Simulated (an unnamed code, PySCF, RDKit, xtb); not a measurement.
# CH2O: a search for the lowest isomer, part 2 of 2

Only the formula CH2O is given. Aim: find the structure of lowest free energy at 298.15 K, then its properties.

xtb, the unnamed code and PySCF; isolated molecules. The steps go on from the part before.

### Step 10. c185 at CCSD(T)/def2-TZVPP

Input file input.yaml:

```yaml
crystal:
  periodic: [false, false, false]
  atoms:
    - symbol: C
      position_ang: [0.385886, 0.533726, 0.141447]
    - symbol: O
      position_ang: [-0.664895, -0.144877, 0.552025]
    - symbol: H
      position_ang: [0.292387, 0.434927, -0.989638]
    - symbol: H
      position_ang: [-0.671133, -0.116632, 1.535152]
basis:
  gaussian: {orbitals: def2-TZVPP}
correlation: {method: ccsd_t, frozen_orbitals: {C: 1, H: 0, O: 1}}
```

On the command line:

```sh
$ dft run input.yaml --threads 1 --pin off --max-ram 2610MiB --events-out events.jsonl --progress --plain --runs-dir runs
```

Standard output, cut to the lines that bear on the results:

```text
Warning: RAYON_NUM_THREADS=1 ignored (pool sized by the plan → 1); use --threads N
Functional definition: HF
  name "HF"
[...]
557 factors; integrals over basis functions are off by at most 1.0e-3 eV
[...]
mean field -3097.71082070 eV, -113.8387729569 hartree, gradient 3.3e-6 eV, S^2 0.000000; 0 other end points of the search recorded, 0 dependent functions left out; unrestricted orbitals would lower it
2 core orbitals not correlated: weight in the atoms' cores, before any rotation towards them, 1.000 or more for the frozen orbitals, at most 0.000 for the correlated occupied ones
reference -3097.71082070 eV, -113.8387729569 hartree; 6, 6 occupied and 82, 82 virtual orbitals, 557 factors
second order -10.41237878 eV of doubles, -0.00000000 eV of singles
cycle   1  -10.51385210 eV  change   -1.0e-1 eV  update   8.3e-2
[...]
cycle  10  -10.89955671 eV  change    3.0e-6 eV  update   8.0e-6
perturbative correction -0.42763310 eV, -0.0157152267 hartree
Total energy: -3109.03801051 eV, -114.2550395047 hartree
```

It took 7.8 s on 1 thread of AMD EPYC (Zen 3), shared host.

For c185, c466 the log finds that unrestricted Hartree-Fock orbitals lie lower, a sign to watch the closed-shell reference there.

### Step 11. The ranking

Energies in kcal/mol from c254; G adds the thermal terms to the CCSD(T)/def2-TZVPP energy. The columns left of the relaxed level are at the tight-binding geometries.

| label | SMILES | spin | GFN2-xTB | HF/STO-3G | r2SCAN-D4/def2-SVP | PBE-D3(BJ)/def2-SVP | HF/def2-TZVPP | MP2/def2-TZVPP | CCSD(T)/def2-TZVPP | G | share at equilibrium | T1 |
| --- | --- | --- | --- | --- | --- | --- | --- | --- | --- | --- | --- | --- |
| c254 | C=O | singlet | 0.0 | 0.0 | 0.0 | 0.0 | 0.0 | 0.0 | 0.0 | 0.0 | 100.0 % | 0.016 |
| c185 | [CH]O | singlet | 51.8 | 48.3 | 55.3 | 55.6 | 47.6 | 55.4 | 51.3 | 51.0 | < 0.1 % | 0.018 |
| c466 | [CH]O | singlet | 49.9 | 57.5 | 62.5 | 60.8 | 53.1 | 60.9 | 56.4 | 55.3 | < 0.1 % | 0.019 |

Lowest found: c254, `C=O`, a singlet of point group C2v. Bond lengths: C1–O2 1.208 Å, C1–H3 1.132 Å, C1–H4 1.132 Å. Angles: O2–C1–H3 122.7°, O2–C1–H4 122.7°, H3–C1–H4 114.6°.

```xyz
4

C    -0.5959    0.4195   -0.1471
O    -0.1569    1.0338   -1.0903
H    -1.4623    0.7947    0.4781
H    -0.1742   -0.5781    0.1834
```

### Step 12. Density, orbitals and dipole (PBE0/def2-TZVPD)

Input file input.yaml:

```yaml
crystal:
  periodic: [false, false, false]
  atoms:
    - {symbol: C, position_ang: [-0.595853, 0.419536, -0.147125]}
    - {symbol: O, position_ang: [-0.156949, 1.033829, -1.090273]}
    - {symbol: H, position_ang: [-1.462264, 0.794698, 0.478134]}
    - {symbol: H, position_ang: [-0.174240, -0.578142, 0.183405]}
basis:
  gaussian:
    orbitals: def2-TZVPD
output: {forces: true, orbitals: {seedname: orbitals}}
hamiltonian:
  xc: pbe0
```

On the command line:

```sh
$ dft run input.yaml --threads 1 --pin off --max-ram 2610MiB --events-out events.jsonl --progress --plain --runs-dir runs
```

Standard output, cut to the lines that bear on the results:

```text
Warning: RAYON_NUM_THREADS=1 ignored (pool sized by the plan → 1); use --threads N
Functional definition: PBE0
  name "PBE0"
[...]
460 factors; their error is unknown
[...]
mean field -3113.48660331 eV, -114.4185222746 hartree, gradient 1.7e-5 eV, S^2 0.000000; 0 other end points of the search recorded, 0 dependent functions left out
[...]
reference -3113.48663308 eV, -114.4185233685 hartree; 8, 8 occupied and 87, 87 virtual orbitals, 460 factors
Total energy: -3113.48663308 eV, -114.4185233685 hartree
Atom 0 at    -0.595853     0.419536    -0.147125 Å, force     0.114564     0.160556    -0.246348 eV/Å
Atom 1 at    -0.156949     1.033829    -1.090273 Å, force    -0.467769    -0.654885     1.005324 eV/Å
Atom 2 at    -1.462264     0.794698     0.478134 Å, force     0.532965    -0.132730    -0.460981 eV/Å
Atom 3 at    -0.174240    -0.578142     0.183405 Å, force    -0.179760     0.627059    -0.297995 eV/Å
Dipole moment:    -0.180508    -0.252640     0.387888 e Å
```

Run time: 3.3 s. Hardware: 1 thread of AMD EPYC (Zen 3), shared host.

### Step 13. Frequencies after a tight-binding relaxation (GFN2-xTB)

Input file start.xyz:

```xyz
4
c254
C     -0.595853     0.419536    -0.147125
O     -0.156949     1.033829    -1.090273
H     -1.462264     0.794698     0.478134
H     -0.174240    -0.578142     0.183405
```

On the command line:

```sh
$ xtb start.xyz --gfn 2 --ohess tight
```

Standard output, cut to the lines that bear on the results:

```text
[...]
         ::                     SUMMARY                     ::
         :::::::::::::::::::::::::::::::::::::::::::::::::::::
         :: total energy              -7.175648067737 Eh    ::
         :: gradient norm              0.000264417757 Eh/a0 ::
         :: HOMO-LUMO gap              3.619423396115 eV    ::
         ::.................................................::
         :: SCC energy                -7.247849802387 Eh    ::
         :: -> isotropic ES            0.016617362568 Eh    ::
         :: -> anisotropic ES          0.001361772755 Eh    ::
         :: -> anisotropic XC          0.002568542625 Eh    ::
         :: -> dispersion             -0.000687730751 Eh    ::
         :: repulsion energy           0.072201734649 Eh    ::
         :: add. restraining           0.000000000000 Eh    ::
         :: total charge              -0.000000000000 e     ::
         :::::::::::::::::::::::::::::::::::::::::::::::::::::
[...]
          | TOTAL ENERGY               -7.175648067737 Eh   |
          | TOTAL ENTHALPY             -7.146274718627 Eh   |
          | TOTAL FREE ENERGY          -7.171076876683 Eh   |
          | GRADIENT NORM               0.000264428827 Eh/α |
[...]
```

### Step 14. Electronic excitations (TD-B3LYP/def2-SVPD)

An in-house driver calls PySCF's response routines at TD-B3LYP/def2-SVPD; it has no typed input.

Standard output:

```text
coarse grid: 3416 points
cycle   1  E = -114.2929106742  dE =  1.773e-01  |g| = 7.190e-01  |ddm| = 2.137e+00
cycle   2  E = -113.7432405590  dE =  5.497e-01  |g| = 1.774e+00  |ddm| = 1.537e+00
cycle   3  E = -114.4009452849  dE = -6.577e-01  |g| = 3.189e-02  |ddm| = 1.135e+00
cycle   4  E = -114.4010937609  dE = -1.485e-04  |g| = 2.145e-02  |ddm| = 5.706e-02
cycle   5  E = -114.4011980384  dE = -1.043e-04  |g| = 6.324e-03  |ddm| = 2.043e-02
cycle   6  E = -114.4012067481  dE = -8.710e-06  |g| = 1.431e-03  |ddm| = 5.525e-03
final grid: 33160 points
cycle   7  E = -114.4263337863  dE = -2.043e-06  |g| = 4.874e-03  |ddm| = 1.665e-02
cycle   8  E = -114.4263149627  dE =  1.882e-05  |g| = 1.099e-02  |ddm| = 9.438e-03
cycle   9  E = -114.4263383360  dE = -2.337e-05  |g| = 3.979e-04  |ddm| = 6.558e-03
cycle  10  E = -114.4263383749  dE = -3.897e-08  |g| = 3.681e-05  |ddm| = 3.888e-04
cycle  11  E = -114.4263383753  dE = -3.465e-10  |g| = 9.393e-06  |ddm| = 5.298e-05
converged SCF energy = -114.4263383753

Static polarisability (au): isotropic 18.029, principal 12.968 18.375 22.744

Singlet excitations
state   eV       nm        f      main configurations
  1   3.9511    313.8   0.00000   H->L 1.00
  2   7.1350    173.8   0.04016   H->L+1 0.99
  3   8.6556    143.2   0.04888   H->L+3 0.98
  4   8.7457    141.8   0.08964   H->L+2 0.99
  5   9.0101    137.6   0.00033   H-2->L 0.99
  6   9.4285    131.5   0.11229   H-1->L 0.77, H->L+7 0.17
  7   9.4289    131.5   0.00195   H->L+4 0.98
  8   9.8687    125.6   0.00000   H-3->L 0.99

Triplet excitations (Tamm-Dancoff, eV): 3.2956 5.8577 6.8665
```

The roots found:

| excited state | energy (eV) | strength |
| --- | --- | --- |
| 1 | 3.951 | 0.0000 |
| 2 | 7.135 | 0.0402 |
| 3 | 8.656 | 0.0489 |
| 4 | 8.746 | 0.0896 |
| 5 | 9.010 | 0.0003 |
| 6 | 9.428 | 0.1123 |
| 7 | 9.429 | 0.0019 |
| 8 | 9.869 | 0.0000 |

### Step 15. NMR shieldings (GIAO PBE0/pcSseg-1)

An in-house driver calls PySCF's response routines at GIAO PBE0/pcSseg-1; it has no typed input.

Standard output:

```text
coarse grid: 3416 points
cycle   1  E = -114.2349535387  dE =  1.817e-01  |g| = 7.127e-01  |ddm| = 1.602e+00
cycle   2  E = -113.8356114065  dE =  3.993e-01  |g| = 1.586e+00  |ddm| = 1.530e+00
cycle   3  E = -114.3374808696  dE = -5.019e-01  |g| = 3.413e-02  |ddm| = 1.152e+00
cycle   4  E = -114.3376589684  dE = -1.781e-04  |g| = 2.309e-02  |ddm| = 4.432e-02
cycle   5  E = -114.3377751500  dE = -1.162e-04  |g| = 5.996e-03  |ddm| = 1.502e-02
cycle   6  E = -114.3377819616  dE = -6.812e-06  |g| = 1.452e-03  |ddm| = 4.771e-03
final grid: 33160 points
cycle   7  E = -114.3598197855  dE =  1.125e-05  |g| = 1.116e-02  |ddm| = 9.463e-03
cycle   8  E = -114.3597445114  dE =  7.527e-05  |g| = 2.304e-02  |ddm| = 1.624e-02
cycle   9  E = -114.3598422146  dE = -9.770e-05  |g| = 4.512e-04  |ddm| = 1.164e-02
cycle  10  E = -114.3598422594  dE = -4.474e-08  |g| = 8.674e-05  |ddm| = 3.806e-04
cycle  11  E = -114.3598422611  dE = -1.727e-09  |g| = 1.029e-05  |ddm| = 5.646e-05
cycle  12  E = -114.3598422611  dE = -2.700e-11  |g| = 3.954e-07  |ddm| = 1.171e-05
converged SCF energy = -114.3598422611

GIAO shielding tensors (ppm)
atom      isotropic    diamagn.    paramagn.     s11        s22        s33       span
  0 C      -16.150     250.255    -266.404   -109.754    -34.591     95.896    205.651
  1 O     -479.199     397.161    -876.360  -1283.794   -547.405    393.601   1677.395
  2 H       21.213      27.009      -5.796     20.715     21.275     21.648      0.933
  3 H       21.213      28.609      -7.396     20.714     21.276     21.648      0.934
```

Isotropic shieldings (absolute, not shifts):

| atoms | shielding (ppm) |
| --- | --- |
| C1 | -16.1 |
| O2 | -479.2 |
| H3 | 21.21 |
| H4 | 21.21 |

### Step 16. The cation at the same geometry (PBE0/def2-TZVPD)

Input file input.yaml:

```yaml
crystal:
  periodic: [false, false, false]
  atoms:
    - symbol: C
      position_ang: [-0.595853, 0.419536, -0.147125]
    - symbol: O
      position_ang: [-0.156949, 1.033829, -1.090273]
    - symbol: H
      position_ang: [-1.462264, 0.794698, 0.478134]
    - symbol: H
      position_ang: [-0.174240, -0.578142, 0.183405]
basis:
  gaussian: {orbitals: def2-TZVPD}
total_charge: 1
magnetization: {spin_polarized: true, initial_magnetization: 1}
hamiltonian: {xc: pbe0}
```

On the command line:

```sh
$ dft run input.yaml --threads 1 --pin off --max-ram 2610MiB --events-out events.jsonl --progress --plain --runs-dir runs
```

Standard output, cut to the lines that bear on the results:

```text
Warning: RAYON_NUM_THREADS=1 ignored (pool sized by the plan → 1); use --threads N
Functional definition: PBE0
  name "PBE0"
[...]
460 factors; their error is unknown
[...]
mean field -3102.71680663 eV, -114.0227395467 hartree, gradient 1.4e-5 eV, S^2 0.760338; 0 other end points of the search recorded, 0 dependent functions left out
reference -3102.71682604 eV, -114.0227402600 hartree; 8, 7 occupied and 87, 88 virtual orbitals, 460 factors
Total energy: -3102.71682604 eV, -114.0227402600 hartree
```

Run time: 4.5 s. Hardware: 1 thread of AMD EPYC (Zen 3), shared host.

Difference from the parent: 10.77 eV.

### Step 17. The anion at the same geometry (PBE0/def2-TZVPD)

Input file input.yaml:

```yaml
crystal:
  periodic: [false, false, false]
  atoms:
    - {symbol: C, position_ang: [-0.595853, 0.419536, -0.147125]}
    - {symbol: O, position_ang: [-0.156949, 1.033829, -1.090273]}
    - {symbol: H, position_ang: [-1.462264, 0.794698, 0.478134]}
    - {symbol: H, position_ang: [-0.174240, -0.578142, 0.183405]}
basis:
  gaussian:
    orbitals: def2-TZVPD
total_charge: -1
magnetization:
  spin_polarized: true
  initial_magnetization: 1
hamiltonian:
  xc: {name: PBE0}
scf:
  lower_state_search: "off"
```

On the command line:

```sh
$ dft run input.yaml --threads 1 --pin off --max-ram 2610MiB --events-out events.jsonl --progress --plain --runs-dir runs
```

Standard output, cut to the lines that bear on the results:

```text
Warning: RAYON_NUM_THREADS=1 ignored (pool sized by the plan → 1); use --threads N
Functional definition: PBE0
  name "PBE0"
[...]
460 factors; their error is unknown
[...]
mean field -3112.48396476 eV, -114.3816759874 hartree, gradient 2.4e-6 eV, S^2 0.754016; 0 other end points of the search recorded, 0 dependent functions left out
reference -3112.48399236 eV, -114.3816770020 hartree; 9, 8 occupied and 86, 87 virtual orbitals, 460 factors
Total energy: -3112.48399236 eV, -114.3816770020 hartree
Checks for a lower state left out: stability, starts, cluster_reference, orbital_swaps, neighbouring_geometries, increment
```

Wall time 3.3 s (1 thread of AMD EPYC (Zen 3), shared host).

Parent less the species with the added electron: -1.00 eV. The extra electron isn't bound at this geometry, so the number measures the basis, not the molecule.

### Step 18. The triplet at the same geometry (PBE0/def2-TZVPD)

Edit input.yaml of step 17 so:

```diff
@@ -8,11 +8,5 @@
 basis:
-  gaussian:
-    orbitals: def2-TZVPD
-total_charge: -1
-magnetization:
-  spin_polarized: true
-  initial_magnetization: 1
-hamiltonian:
-  xc: {name: PBE0}
-scf:
-  lower_state_search: "off"
+  gaussian: {orbitals: def2-TZVPD}
+magnetization: {spin_polarized: true, initial_magnetization: 2}
+hamiltonian: {xc: pbe0}
+total_charge: 0
```

On the command line:

```sh
$ dft run input.yaml --threads 1 --pin off --max-ram 2610MiB --events-out events.jsonl --progress --plain --runs-dir runs
```

Standard output, cut to the lines that bear on the results:

```text
Warning: RAYON_NUM_THREADS=1 ignored (pool sized by the plan → 1); use --threads N
Functional definition: PBE0
  name "PBE0"
[...]
460 factors; their error is unknown
[...]
mean field -3110.29134399 eV, -114.3010986603 hartree, gradient 5.0e-5 eV, S^2 2.007366; 0 other end points of the search recorded, 0 dependent functions left out
reference -3110.29137162 eV, -114.3010996759 hartree; 9, 7 occupied and 86, 88 virtual orbitals, 460 factors
Total energy: -3110.29137162 eV, -114.3010996759 hartree
```

Wall time 4.8 s (1 thread of AMD EPYC (Zen 3), shared host).

It lies 3.20 eV above the singlet.

### Step 19. Stability of the closed-shell solution (PBE0/def2-SVP)

Input file mol.xyz:

```xyz
4
CH2O
C     -0.595853     0.419536    -0.147125
O     -0.156949     1.033829    -1.090273
H     -1.462264     0.794698     0.478134
H     -0.174240    -0.578142     0.183405
```

Input file job.py:

```python
from pyscf import gto, dft

mol = gto.Mole()
mol.atom = 'mol.xyz'
mol.verbose = 3
mol.basis = 'def2-svp'
mol.max_memory = 1860
mol.spin = 0
mol.build()

calc0 = dft.RKS(mol, xc='pbe0')
calc0 = calc0.density_fit(auxbasis='def2-universal-jkfit')
calc0.max_cycle = 100
calc0.grids.level = 3
calc0.kernel()
if not calc0.converged:
    calc0 = calc0.newton().run(calc0.mo_coeff, calc0.mo_occ)

e_final = calc0.e_tot
print(f'total energy: {e_final:.8f} hartree')
mo_i, mo_e, stable_i, stable_e = calc0.stability(internal=True, external=True, return_status=True)
print('stable: internal', stable_i, 'external', stable_e)
```

On the command line:

```sh
$ OMP_NUM_THREADS=1 python job.py
```

Standard output:

```text
converged SCF energy = -114.28342272736
total energy: -114.28342273 hartree
<class 'pyscf.df.df_jk.DFRKS'> wavefunction is stable in the internal stability analysis
<class 'pyscf.df.df_jk.DFRKS'> wavefunction is stable in the real -> complex stability analysis
<class 'pyscf.df.df_jk.DFRKS'> wavefunction is stable in the RHF/RKS -> UHF/UKS stability analysis
stable: internal True external True
```

### Step 20. Summary of results

The summary covers parts 1 to 2.

```
                                                      quantity                                                                  value
                                        lowest structure found                                                      C=O, singlet, C2v
                                                 next finalist                              [CH]O, singlet, 51.0 kcal/mol higher in G
                     share at equilibrium, among the finalists                                                                100.0 %
                                                        funnel  9 starts, 4 minima at GFN2-xTB, 5 screening runs, 3 relaxed, 3 ranked
harmonic wavenumbers, lowest and highest (PBE-D3(BJ)/def2-SVP)                                                     1146 and 2820 cm⁻¹
                           rotational constants, same geometry                                               9.213, 1.277, 1.121 cm⁻¹
                               dipole moment (PBE0/def2-TZVPD)                                                                 2.39 D
                                 HOMO energy (PBE0/def2-TZVPD)                                                               -7.89 eV
                                 LUMO energy (PBE0/def2-TZVPD)                                                               -1.46 eV
                               HOMO–LUMO gap (PBE0/def2-TZVPD)                                                                6.43 eV
                        lowest excitation (TD-B3LYP/def2-SVPD)                                                    3.95 eV (f = 0.000)
           lowest triplet excitation, same level, Tamm-Dancoff                                                                3.30 eV
                                    vertical ionisation energy                                                               10.77 eV
                                    vertical electron affinity                     -1.00 eV (unbound: the value depends on the basis)
                                 vertical triplet less singlet                                                               +3.20 eV
```

**Reading.** The search ends on `C=O`. The margin of 51.0 kcal/mol over the next finalist is beyond the usual error of the last level; it says nothing of structures that weren't ranked. GFN2-xTB, HF/STO-3G, r2SCAN-D4/def2-SVP, PBE-D3(BJ)/def2-SVP, HF/def2-TZVPP and MP2/def2-TZVPP already put its bonding pattern lowest among the structures in one piece. Measured dipole moment: 2.332 D (NIST CCCBDB Release 22 (SRD 101), experimental dipoles); the calculated dipole moment, 2.39 D, differs by +0.05 D. Measured ionisation energy: 10.88 eV (a printed reference work, data compilation); the calculated vertical ionisation energy, 10.77 eV, differs by -0.11 eV. Unless marked vertical, the measured value is likely adiabatic, which lies below the vertical one, so the like-for-like miss differs. Measured bands beside the harmonic value that lies nearest after scaling by 0.96 (printed unscaled): 1246 cm⁻¹ (molecule matrix; quoted in “Hydrogenation reactions in interstellar CO ice analogues”, 2009, arxiv:0906.2292), calculated 1223 cm⁻¹; 1479 cm⁻¹ (molecule matrix; quoted in “Hydrogenation reactions in interstellar CO ice analogues”, 2009, arxiv:0906.2292), calculated 1483 cm⁻¹; 1732 cm⁻¹ (molecule matrix; quoted in “Hydrogenation reactions in interstellar CO ice analogues”, 2009, arxiv:0906.2292), calculated 1814 cm⁻¹. The calculated values lie -1.8 to +4.7 % away; anharmonicity is left out, and bands are matched by nearness alone, so a match can be wrong and a large miss can look smaller than it is. The search is not exhaustive (a finite list of starts, one conformer a finalist), so a lower isomer can't be ruled out. The lowest isomer need not be the one that is made and kept in a bottle, which depends on barriers.
